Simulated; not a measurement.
# Lu: energy and pressure over a range of volumes

How stiff is Lu, and at what volume does the pressure vanish? The cell is scaled evenly, atoms carried along, and solved with LAPW, PAW and all-electron datasets made for the crystal.

Method: DFT PBE, scalar-relativistic.

**The experiment to reproduce.**

The values below are compiled ones from reference works and refer to bulk metal. The hcp phase is the stable form of lutetium at ambient pressure.

At 297 K the lattice constants are a = 3.5052 Å and c = 5.5494 Å [1], so the axial ratio lies below the ideal value for close-packed spheres. Thermal expansion, much stronger along c than along a, and zero-point motion make this cell larger than a static one, by roughly 0.3 % in mean length.

The density is given as 9.842 g/cm³ [3], as 9.84 g/cm³ [4], and as 9.842 g/cm³ at 20 °C [5]. These figures differ only in rounding, and they match the density implied by the cell. Because reference works often copy one another, the agreement is not independent confirmation.

The standard entropy at 298 K is 51.0 J/(mol K) [6]. The 4f shell of lutetium is full, so this entropy contains no contribution from disordered 4f moments. The standard enthalpy of sublimation to gaseous atoms is 427.6 kJ/mol [7].

The bulk modulus at room temperature is 47.6 GPa [2].

Lutetium readily dissolves hydrogen, which expands the lattice, so measured values depend on the purity of the metal. The compiled values suit a general comparison with calculation better than a fine test.

Sources

[1] a printed reference work, on crystal structure data of rare earth metals
[2] a printed reference work, on magnetic and structural properties of rare earth metals
[3] a printed reference work, on physical and magnetic constants of rare-earth metals
[4] a printed reference work, on magnetic properties of rare earth metals
[5] a printed reference work, on unit conversions and physical properties of metals
[6] a printed reference work, on thermodynamic properties of rare-earth metals
[7] a printed reference work, on standard thermodynamic properties of inorganic substances

Compared below:

A printed reference work, monograph reports, for a bulk crystal of Lu at 300 K: bulk modulus 47.6 GPa.

How close the calculation comes is told below.

**1. The starting structure**

The structure is hexagonal, space group P6_3/mmc (No. 194). The conventional cell has a = 3.510 Å, b = 3.510 Å, c = 5.567 Å, α = 90.00°, β = 90.00°, γ = 120.00°. Lu (site symmetry -6m2) has 12 Lu at 3.44 to 3.51 Å as nearest neighbours.

Structure file:

```cif
data_structure
_symmetry_space_group_name_H-M 'P6_3/mmc'
_symmetry_Int_Tables_number 194
_cell_length_a 3.5099
_cell_length_b 3.5099
_cell_length_c 5.5666
_cell_angle_alpha 90.000
_cell_angle_beta 90.000
_cell_angle_gamma 120.000
_cell_volume 59.39
loop_
_atom_site_label
_atom_site_type_symbol
_atom_site_symmetry_multiplicity
_atom_site_Wyckoff_symbol
_atom_site_fract_x
_atom_site_fract_y
_atom_site_fract_z
_atom_site_occupancy
Lu1 Lu 2 c 0.33333 0.66667 0.25000 1
```

The file gives the conventional cell by its symmetry; the runs use the cell typed in the input.

The structure is an experimental refinement, used without relaxation.

Atoms are numbered in the order of the input: Lu1, Lu2.

**2. Volume × 0.9405, LAPW**

Contents of input.yaml:

```yaml
crystal:
  lattice:
    - [3.4388577055, 0.0, 0.0]
    - [-1.7194288527, 2.978138133, 0.0]
    - [0.0, 0.0, 5.453930699]
  atoms:
    - { symbol: Lu, position: [0.3333333333, 0.6666666667, 0.25] }
    - { symbol: Lu, position: [0.6666666667, 0.3333333333, 0.75] }
kpoints:
  mp_grid: { grid: [13, 13, 8] }
scf:
  occupations: { method: fermi_dirac, width: 0.03 }
hamiltonian:
  xc: pbe
  pseudopotentials: { kind: all_electron, lapw: { basis_error: 0.0005 } }
output:
  forces: true
  stress: true
  eigenvalues: true
```

The log of the run (excerpt; [...] marks lines left out):

```text
LAPW: plane waves up to 7.168 Å⁻¹, error target 5.0e-4 eV per atom; small_component_spin mean_spin; Lu in spheres of 1.687 Å, 35 of its electrons in bands, Dirac shells []
[...]
Pseudopotentials: kind: all_electron
Pseudopotential: Lu, LAPW, valence charge 35, Koelling and Harmon's equation, gaussian nucleus
Functional definition: PBE
[...]
Crystal: 2 atoms, lattice volume = 55.856 Å³
Basis set: ecut = 195.74315269629153 eV, 325 PW (Γ), exchange–correlation at level 2
Bands: 42, of which v1, the nominal top of the filled ones, is band 35 counted from 1 (34 counted from 0)
Symmetry: 24 space group operations
Space group: P63/mmc (ITA 194), of the structure as read, at distance tolerance 3.8e-5 Å
k-points: 105 of 1352
[...]
SCF iter   1: F=—  HF=-792486.229611 eV  |F-HF|=—  |Δ(HF+E_count)|=         —  Δρ=1.24e-2  dr2=8.58e-2  ethr=1.22e-4  ⟨swp⟩=2.9  Hψ=27928  notcnv=0
[...]
SCF iter   9: F=-792486.099906 eV  HF=-792486.099906 eV  |F-HF|=2.68e-9  |Δ(HF+E_count)|=   8.73e-9  Δρ=4.20e-6  dr2=1.32e-8  ethr=2.21e-10  ⟨swp⟩=2.2  Hψ=13507  notcnv=0
[...]
SCF converged after 9 iterations
Free energy (F): -792486.099906 eV
[...]
E sigma→0 (E₀):  -792486.094813 eV
Entropy (-TS):   -0.010186 eV (-5.093 meV/atom)
Fermi energy:    15.708189 eV
[...]
--- Forces (eV/Å), atoms counted from 1 ---
  atom   1  Lu    -0.00000000    -0.00000000     0.00000000
  atom   2  Lu     0.00000000     0.00000000     0.00000000
[...]
--- Stress (GPa, compression-positive) ---
        2.534120      -0.000000       0.000000
       -0.000000       2.534120       0.000000
        0.000000       0.000000       1.010836
  P = ⅓ Tr σ = 2.0264 GPa (20.264 kbar)
--- Band table (eV; the first three rows and the last of 105) ---
[...]
```

It took 56 s on 1 thread, shared host.

Result: pressure 2.03 GPa; no gap.

**3. Volume × 0.9405, PAW**

Edit input.yaml of step 2 so:

```diff
@@ -14,3 +14,3 @@
   xc: pbe
-  pseudopotentials: { kind: all_electron, lapw: { basis_error: 0.0005 } }
+  pseudopotentials: { kind: paw }
 output:
@@ -19 +19,2 @@
   eigenvalues: true
+  efg: { contact_densities: true }
```

The log of the run (excerpt; [...] marks lines left out):

```text
band count auto-derived: 31 (N_el = 50.0; filled up to band 25; 30 by the electrons, moments and atoms)
Lu: output.efg is read without spin–orbit coupling, which moves field gradients at and beside such atoms by some per cent and up to a factor of two; PAW files take it under magnetization.noncollinear and magnetization.spin_orbit
[...]
Pseudopotentials: kind: paw
Pseudopotential: Lu, paw, valence charge 25, recommended cutoff 420 eV (normal)
[... 1 set-up line as earlier in the session ...]
[...]
Crystal: 2 atoms, lattice volume = 55.856 Å³
Basis set: ecut = 420 eV, 1087 PW (Γ), exchange–correlation on 48×48×80 points (8 copies of the dense FFT grid, shifted against one another)
Bands: 31, of which v1, the nominal top of the filled ones, is band 25 counted from 1 (24 counted from 0)
[... 2 set-up lines as earlier in the session ...]
[...]
SCF converged after 9 iterations
Free energy (F): -29464.837853 eV
[...]
E sigma→0 (E₀):  -29464.832761 eV
Entropy (-TS):   -0.010185 eV (-5.092 meV/atom)
Fermi energy:    14.377535 eV
[...]
--- Forces (eV/Å), atoms counted from 1 ---
  atom   1  Lu    -0.00000000    -0.00000000     0.00000000
  atom   2  Lu     0.00000000     0.00000000     0.00000000
[...]
--- Stress (GPa, compression-positive) ---
        2.531140      -0.000000       0.000000
       -0.000000       2.531140       0.000000
        0.000000       0.000000       1.007786
  P = ⅓ Tr σ = 2.0234 GPa (20.234 kbar)
--- PAW observables at the nuclei: V_zz in 10²¹ V/m², potentials from the cell's mean, atoms counted from 1 ---
  atom   1  Lu V_zz =    +5.894292   η = 0.0000   by run symmetry: allowed
            electrostatic potential = -13870.013564 V   contact ρ = 6964982.350484 e/Å³
  atom   2  Lu V_zz =    +5.894292   η = 0.0000   by run symmetry: allowed
            electrostatic potential = -13870.013564 V   contact ρ = 6964982.350484 e/Å³
--- Band table (eV; the first three rows and the last of 105) ---
[...]
```

Run time: 17 s. Hardware: 1 thread, shared host.

Read from it: pressure 2.02 GPa; no gap; Vzz Lu1 5.89 (η = 0.00) (10²¹ V/m²).

**4. Volume × 0.9405, crystal datasets**

Edit input.yaml of step 3 so:

```diff
@@ -14,3 +14,3 @@
   xc: pbe
-  pseudopotentials: { kind: paw }
+  pseudopotentials: { kind: all_electron, datasets: crystal }
 output:
```

The log of the run (excerpt; [...] marks lines left out):

```text
[...]
band count auto-derived: 35 (N_el = 50.0; filled up to band 25; 30 by the electrons, moments and atoms)
Lu: output.efg is read without spin–orbit coupling, which moves field gradients at and beside such atoms by some per cent and up to a factor of two; PAW files take it under magnetization.noncollinear and magnetization.spin_orbit
[...]
[... 1 set-up line as earlier in the session ...]
Pseudopotential: Lu, paw, valence charge 25, recommended cutoff 340 eV (normal), Koelling and Harmon's equation, gaussian nucleus
[... 1 set-up line as earlier in the session ...]
[...]
Crystal: 2 atoms, lattice volume = 55.856 Å³
Basis set: ecut = 340 eV, 773 PW (Γ), exchange–correlation on 48×48×72 points (8 copies of the dense FFT grid, shifted against one another)
Bands: 35, of which v1, the nominal top of the filled ones, is band 25 counted from 1 (24 counted from 0)
[... 1 set-up line as earlier in the session ...]
[...]
Fermi energy:    15.708135 eV
[...]
  The terms above E_closure are by the made datasets' own strengths, without shells solved beside the bands.
--- Forces (eV/Å), atoms counted from 1 ---
  atom   1  Lu    -0.00000000    -0.00000000     0.00000000
  atom   2  Lu     0.00000000     0.00000000     0.00000000
[...]
--- Stress (GPa, compression-positive) ---
        2.533414      -0.000000       0.000000
       -0.000000       2.533414       0.000000
        0.000000       0.000000       1.009305
  P = ⅓ Tr σ = 2.0254 GPa (20.254 kbar)
--- PAW observables at the nuclei: V_zz in 10²¹ V/m², potentials from the cell's mean, atoms counted from 1 ---
  atom   1  Lu V_zz =    +6.063984   η = 0.0000   by run symmetry: allowed
            electrostatic potential = -13870.010088 V   contact ρ = 6961958.055548 e/Å³
  atom   2  Lu V_zz =    +6.063984   η = 0.0000   by run symmetry: allowed
            electrostatic potential = -13870.010088 V   contact ρ = 6961958.055548 e/Å³
--- Band table (eV; the first three rows and the last of 105) ---
[...]
```

Wall time 38 s (1 thread, shared host).

This run gives: pressure 2.03 GPa; no gap; Vzz Lu1 6.06 (η = 0.00) (10²¹ V/m²).

**5. Volume × 0.98, LAPW**

Contents of input.yaml:

```yaml
crystal:
  lattice:
    - [3.4863418112, 0.0, 0.0]
    - [-1.7431709056, 3.0192605749, 0.0]
    - [0.0, 0.0, 5.5292391428]
  atoms:
    - { symbol: Lu, position: [0.3333333333, 0.6666666667, 0.25] }
    - { symbol: Lu, position: [0.6666666667, 0.3333333333, 0.75] }
kpoints:
  mp_grid: { grid: [13, 13, 8] }
scf:
  occupations: { method: fermi_dirac, width: 0.03 }
hamiltonian:
  xc: pbe
  pseudopotentials: { kind: all_electron, lapw: { basis_error: 0.0005 } }
output:
  forces: true
  stress: true
  eigenvalues: true
```

The log of the run (excerpt; [...] marks lines left out):

```text
LAPW: plane waves up to 7.042 Å⁻¹, error target 5.0e-4 eV per atom; small_component_spin mean_spin; Lu in spheres of 1.710 Å, 35 of its electrons in bands, Dirac shells []
[...]
[... 3 set-up lines as earlier in the session ...]
[...]
Crystal: 2 atoms, lattice volume = 58.202 Å³
Basis set: ecut = 188.91729811118842 eV, 313 PW (Γ), exchange–correlation at level 2
Bands: 42, of which v1, the nominal top of the filled ones, is band 35 counted from 1 (34 counted from 0)
[... 1 set-up line as earlier in the session ...]
Space group: P63/mmc (ITA 194), of the structure as read, at distance tolerance 3.9e-5 Å
k-points: 105 of 1352
[...]
SCF iter   1: F=—  HF=-792486.235114 eV  |F-HF|=—  |Δ(HF+E_count)|=         —  Δρ=1.23e-2  dr2=8.94e-2  ethr=1.27e-4  ⟨swp⟩=2.9  Hψ=27904  notcnv=0
[...]
SCF iter   9: F=-792486.114306 eV  HF=-792486.114306 eV  |F-HF|=3.26e-9  |Δ(HF+E_count)|=   1.44e-8  Δρ=4.45e-6  dr2=1.57e-8  ethr=2.56e-10  ⟨swp⟩=2.2  Hψ=13576  notcnv=0
[...]
the search or the solves at the SCF's close seem to have found levels that the self-consistency loop had missed (the run counts 1). By its estimate they hold under 1e-12 electrons; where the run keeps them, the occupations were computed again with them
SCF converged after 9 iterations
Free energy (F): -792486.114306 eV
[...]
E sigma→0 (E₀):  -792486.108973 eV
Entropy (-TS):   -0.010665 eV (-5.333 meV/atom)
Fermi energy:    15.005196 eV
[...]
--- Forces (eV/Å), atoms counted from 1 ---
  atom   1  Lu    -0.00000000     0.00000000     0.00000000
  atom   2  Lu     0.00000000    -0.00000000    -0.00000000
[...]
--- Stress (GPa, compression-positive) ---
        0.409088       0.000000       0.000000
        0.000000       0.409088      -0.000000
        0.000000      -0.000000      -0.812654
  P = ⅓ Tr σ = 0.0018 GPa (0.018 kbar)
--- Band table (eV; the first three rows and the last of 105) ---
[...]
```

Run time: 42 s. Hardware: 1 thread, shared host.

In short: pressure 0.00 GPa; no gap.

**6. Volume × 0.98, PAW**

Edit input.yaml of step 5 so:

```diff
@@ -14,3 +14,3 @@
   xc: pbe
-  pseudopotentials: { kind: all_electron, lapw: { basis_error: 0.0005 } }
+  pseudopotentials: { kind: paw }
 output:
@@ -19 +19,2 @@
   eigenvalues: true
+  efg: { contact_densities: true }
```

The log of the run (excerpt; [...] marks lines left out):

```text
band count auto-derived: 31 (N_el = 50.0; filled up to band 25; 30 by the electrons, moments and atoms)
Lu: output.efg is read without spin–orbit coupling, which moves field gradients at and beside such atoms by some per cent and up to a factor of two; PAW files take it under magnetization.noncollinear and magnetization.spin_orbit
[...]
[... 3 set-up lines as earlier in the session ...]
[...]
Crystal: 2 atoms, lattice volume = 58.202 Å³
Basis set: ecut = 420 eV, 1117 PW (Γ), exchange–correlation on 48×48×80 points (8 copies of the dense FFT grid, shifted against one another)
Bands: 31, of which v1, the nominal top of the filled ones, is band 25 counted from 1 (24 counted from 0)
[... 2 set-up lines as earlier in the session ...]
[...]
SCF converged after 8 iterations
Free energy (F): -29464.852226 eV
[...]
E sigma→0 (E₀):  -29464.846894 eV
Entropy (-TS):   -0.010664 eV (-5.332 meV/atom)
Fermi energy:    13.728462 eV
[...]
--- Forces (eV/Å), atoms counted from 1 ---
  atom   1  Lu     0.00000000     0.00000000     0.00000000
  atom   2  Lu    -0.00000000    -0.00000000    -0.00000000
[...]
--- Stress (GPa, compression-positive) ---
        0.405533       0.000000       0.000000
        0.000000       0.405533      -0.000000
        0.000000      -0.000000      -0.816143
  P = ⅓ Tr σ = -0.0017 GPa (-0.017 kbar)
--- PAW observables at the nuclei: V_zz in 10²¹ V/m², potentials from the cell's mean, atoms counted from 1 ---
  atom   1  Lu V_zz =    +4.968537   η = 0.0000   by run symmetry: allowed
            electrostatic potential = -13869.221956 V   contact ρ = 6964974.941523 e/Å³
  atom   2  Lu V_zz =    +4.968537   η = 0.0000   by run symmetry: allowed
            electrostatic potential = -13869.221956 V   contact ρ = 6964974.941523 e/Å³
--- Band table (eV; the first three rows and the last of 105) ---
[...]
```

Run time: 13 s. Hardware: 1 thread, shared host.

In short: pressure 0.00 GPa; no gap; Vzz Lu1 4.97 (η = 0.00) (10²¹ V/m²).

**7. Volume × 1.02, LAPW**

Contents of input.yaml:

```yaml
crystal:
  lattice:
    - [3.5331439303, 0.0, 0.0]
    - [-1.7665719652, 3.059792399, 0.0]
    - [0.0, 0.0, 5.603465975]
  atoms:
    - { symbol: Lu, position: [0.3333333333, 0.6666666667, 0.25] }
    - { symbol: Lu, position: [0.6666666667, 0.3333333333, 0.75] }
kpoints:
  mp_grid: { grid: [13, 13, 8] }
scf:
  occupations: { method: fermi_dirac, width: 0.03 }
hamiltonian:
  xc: pbe
  pseudopotentials: { kind: all_electron, lapw: { basis_error: 0.0005 } }
output:
  forces: true
  stress: true
  eigenvalues: true
```

The log of the run (excerpt; [...] marks lines left out):

```text
LAPW: plane waves up to 6.921 Å⁻¹, error target 5.0e-4 eV per atom; small_component_spin mean_spin; Lu in spheres of 1.733 Å, 35 of its electrons in bands, Dirac shells []
[...]
[... 3 set-up lines as earlier in the session ...]
[...]
Crystal: 2 atoms, lattice volume = 60.577 Å³
Basis set: ecut = 182.51038559088315 eV, 313 PW (Γ), exchange–correlation at level 2
Bands: 42, of which v1, the nominal top of the filled ones, is band 35 counted from 1 (34 counted from 0)
[... 2 set-up lines as earlier in the session ...]
k-points: 105 of 1352
[...]
SCF iter   1: F=—  HF=-792486.216082 eV  |F-HF|=—  |Δ(HF+E_count)|=         —  Δρ=1.21e-2  dr2=9.29e-2  ethr=1.32e-4  ⟨swp⟩=2.9  Hψ=27854  notcnv=0
[...]
SCF iter   9: F=-792486.101155 eV  HF=-792486.101155 eV  |F-HF|=4.07e-9  |Δ(HF+E_count)|=   1.91e-8  Δρ=4.74e-6  dr2=1.90e-8  ethr=3.00e-10  ⟨swp⟩=2.2  Hψ=13661  notcnv=0
[...]
SCF converged after 9 iterations
Free energy (F): -792486.101155 eV
[...]
E sigma→0 (E₀):  -792486.095730 eV
Entropy (-TS):   -0.010851 eV (-5.426 meV/atom)
Fermi energy:    14.347226 eV
[...]
--- Forces (eV/Å), atoms counted from 1 ---
  atom   1  Lu     0.00000000    -0.00000000     0.00000000
  atom   2  Lu     0.00000000     0.00000000     0.00000000
[...]
--- Stress (GPa, compression-positive) ---
       -1.392284      -0.000000       0.000000
        0.000000      -1.392284       0.000000
        0.000000       0.000000      -2.392342
  P = ⅓ Tr σ = -1.7256 GPa (-17.256 kbar)
--- Band table (eV; the first three rows and the last of 105) ---
[...]
```

It took 39 s on 1 thread, shared host.

In short: pressure -1.73 GPa; no gap.

**8. Volume × 1.02, PAW**

Edit input.yaml of step 7 so:

```diff
@@ -14,3 +14,3 @@
   xc: pbe
-  pseudopotentials: { kind: all_electron, lapw: { basis_error: 0.0005 } }
+  pseudopotentials: { kind: paw }
 output:
@@ -19 +19,2 @@
   eigenvalues: true
+  efg: { contact_densities: true }
```

The log of the run (excerpt; [...] marks lines left out):

```text
band count auto-derived: 31 (N_el = 50.0; filled up to band 25; 30 by the electrons, moments and atoms)
Lu: output.efg is read without spin–orbit coupling, which moves field gradients at and beside such atoms by some per cent and up to a factor of two; PAW files take it under magnetization.noncollinear and magnetization.spin_orbit
[...]
[... 3 set-up lines as earlier in the session ...]
[...]
Crystal: 2 atoms, lattice volume = 60.577 Å³
Basis set: ecut = 420 eV, 1165 PW (Γ), exchange–correlation on 48×48×80 points (8 copies of the dense FFT grid, shifted against one another)
Bands: 31, of which v1, the nominal top of the filled ones, is band 25 counted from 1 (24 counted from 0)
[... 2 set-up lines as earlier in the session ...]
[...]
SCF converged after 9 iterations
Free energy (F): -29464.839031 eV
[...]
E sigma→0 (E₀):  -29464.833606 eV
Entropy (-TS):   -0.010850 eV (-5.425 meV/atom)
Fermi energy:    13.120819 eV
[...]
--- Forces (eV/Å), atoms counted from 1 ---
  atom   1  Lu     0.00000000    -0.00000000     0.00000000
  atom   2  Lu    -0.00000000     0.00000000     0.00000000
[...]
--- Stress (GPa, compression-positive) ---
       -1.396430      -0.000000       0.000000
       -0.000000      -1.396430       0.000000
        0.000000       0.000000      -2.396316
  P = ⅓ Tr σ = -1.7297 GPa (-17.297 kbar)
--- PAW observables at the nuclei: V_zz in 10²¹ V/m², potentials from the cell's mean, atoms counted from 1 ---
  atom   1  Lu V_zz =    +4.216067   η = 0.0000   by run symmetry: allowed
            electrostatic potential = -13868.470348 V   contact ρ = 6964968.415708 e/Å³
  atom   2  Lu V_zz =    +4.216067   η = 0.0000   by run symmetry: allowed
            electrostatic potential = -13868.470348 V   contact ρ = 6964968.415708 e/Å³
--- Band table (eV; the first three rows and the last of 105) ---
[...]
```

Wall time 15 s (1 thread, shared host).

Read from it: pressure -1.73 GPa; no gap; Vzz Lu1 4.22 (η = 0.00) (10²¹ V/m²).

**9. Volume × 1.06, LAPW**

Contents of input.yaml:

```yaml
crystal:
  lattice:
    - [3.578737913, 0.0, 0.0]
    - [-1.7893689565, 3.0992779462, 0.0]
    - [0.0, 0.0, 5.6757767373]
  atoms:
    - { symbol: Lu, position: [0.3333333333, 0.6666666667, 0.25] }
    - { symbol: Lu, position: [0.6666666667, 0.3333333333, 0.75] }
kpoints:
  mp_grid: { grid: [13, 13, 8] }
scf:
  occupations: { method: fermi_dirac, width: 0.03 }
hamiltonian:
  xc: pbe
  pseudopotentials: { kind: all_electron, lapw: { basis_error: 0.0005 } }
output:
  forces: true
  stress: true
  eigenvalues: true
```

The log of the run (excerpt; [...] marks lines left out):

```text
LAPW: plane waves up to 6.807 Å⁻¹, error target 5.0e-4 eV per atom; small_component_spin mean_spin; Lu in spheres of 1.755 Å, 35 of its electrons in bands, Dirac shells []
[...]
[... 3 set-up lines as earlier in the session ...]
[...]
Crystal: 2 atoms, lattice volume = 62.953 Å³
Basis set: ecut = 176.547678047581 eV, 313 PW (Γ), exchange–correlation at level 2
Bands: 42, of which v1, the nominal top of the filled ones, is band 35 counted from 1 (34 counted from 0)
[... 1 set-up line as earlier in the session ...]
Space group: P63/mmc (ITA 194), of the structure as read, at distance tolerance 4.0e-5 Å
k-points: 105 of 1352
[...]
SCF iter   1: F=—  HF=-792486.176077 eV  |F-HF|=—  |Δ(HF+E_count)|=         —  Δρ=1.20e-2  dr2=9.65e-2  ethr=1.38e-4  ⟨swp⟩=2.9  Hψ=27855  notcnv=0
[...]
SCF iter   9: F=-792486.064442 eV  HF=-792486.064442 eV  |F-HF|=4.19e-9  |Δ(HF+E_count)|=   2.17e-8  Δρ=5.12e-6  dr2=2.37e-8  ethr=3.55e-10  ⟨swp⟩=2.2  Hψ=13698  notcnv=0
[...]
SCF converged after 9 iterations
Free energy (F): -792486.064442 eV
[...]
E sigma→0 (E₀):  -792486.058843 eV
Entropy (-TS):   -0.011198 eV (-5.599 meV/atom)
Fermi energy:    13.737620 eV
[...]
--- Forces (eV/Å), atoms counted from 1 ---
  atom   1  Lu     0.00000000     0.00000000     0.00000000
  atom   2  Lu     0.00000000    -0.00000000     0.00000000
[...]
--- Stress (GPa, compression-positive) ---
       -2.893148      -0.000000       0.000000
        0.000000      -2.893148       0.000000
        0.000000       0.000000      -3.760814
  P = ⅓ Tr σ = -3.1824 GPa (-31.824 kbar)
--- Band table (eV; the first three rows and the last of 105) ---
[...]
```

It took 38 s on 1 thread, shared host.

Read from it: pressure -3.18 GPa; no gap.

(Part 1 of 2 ends here.)
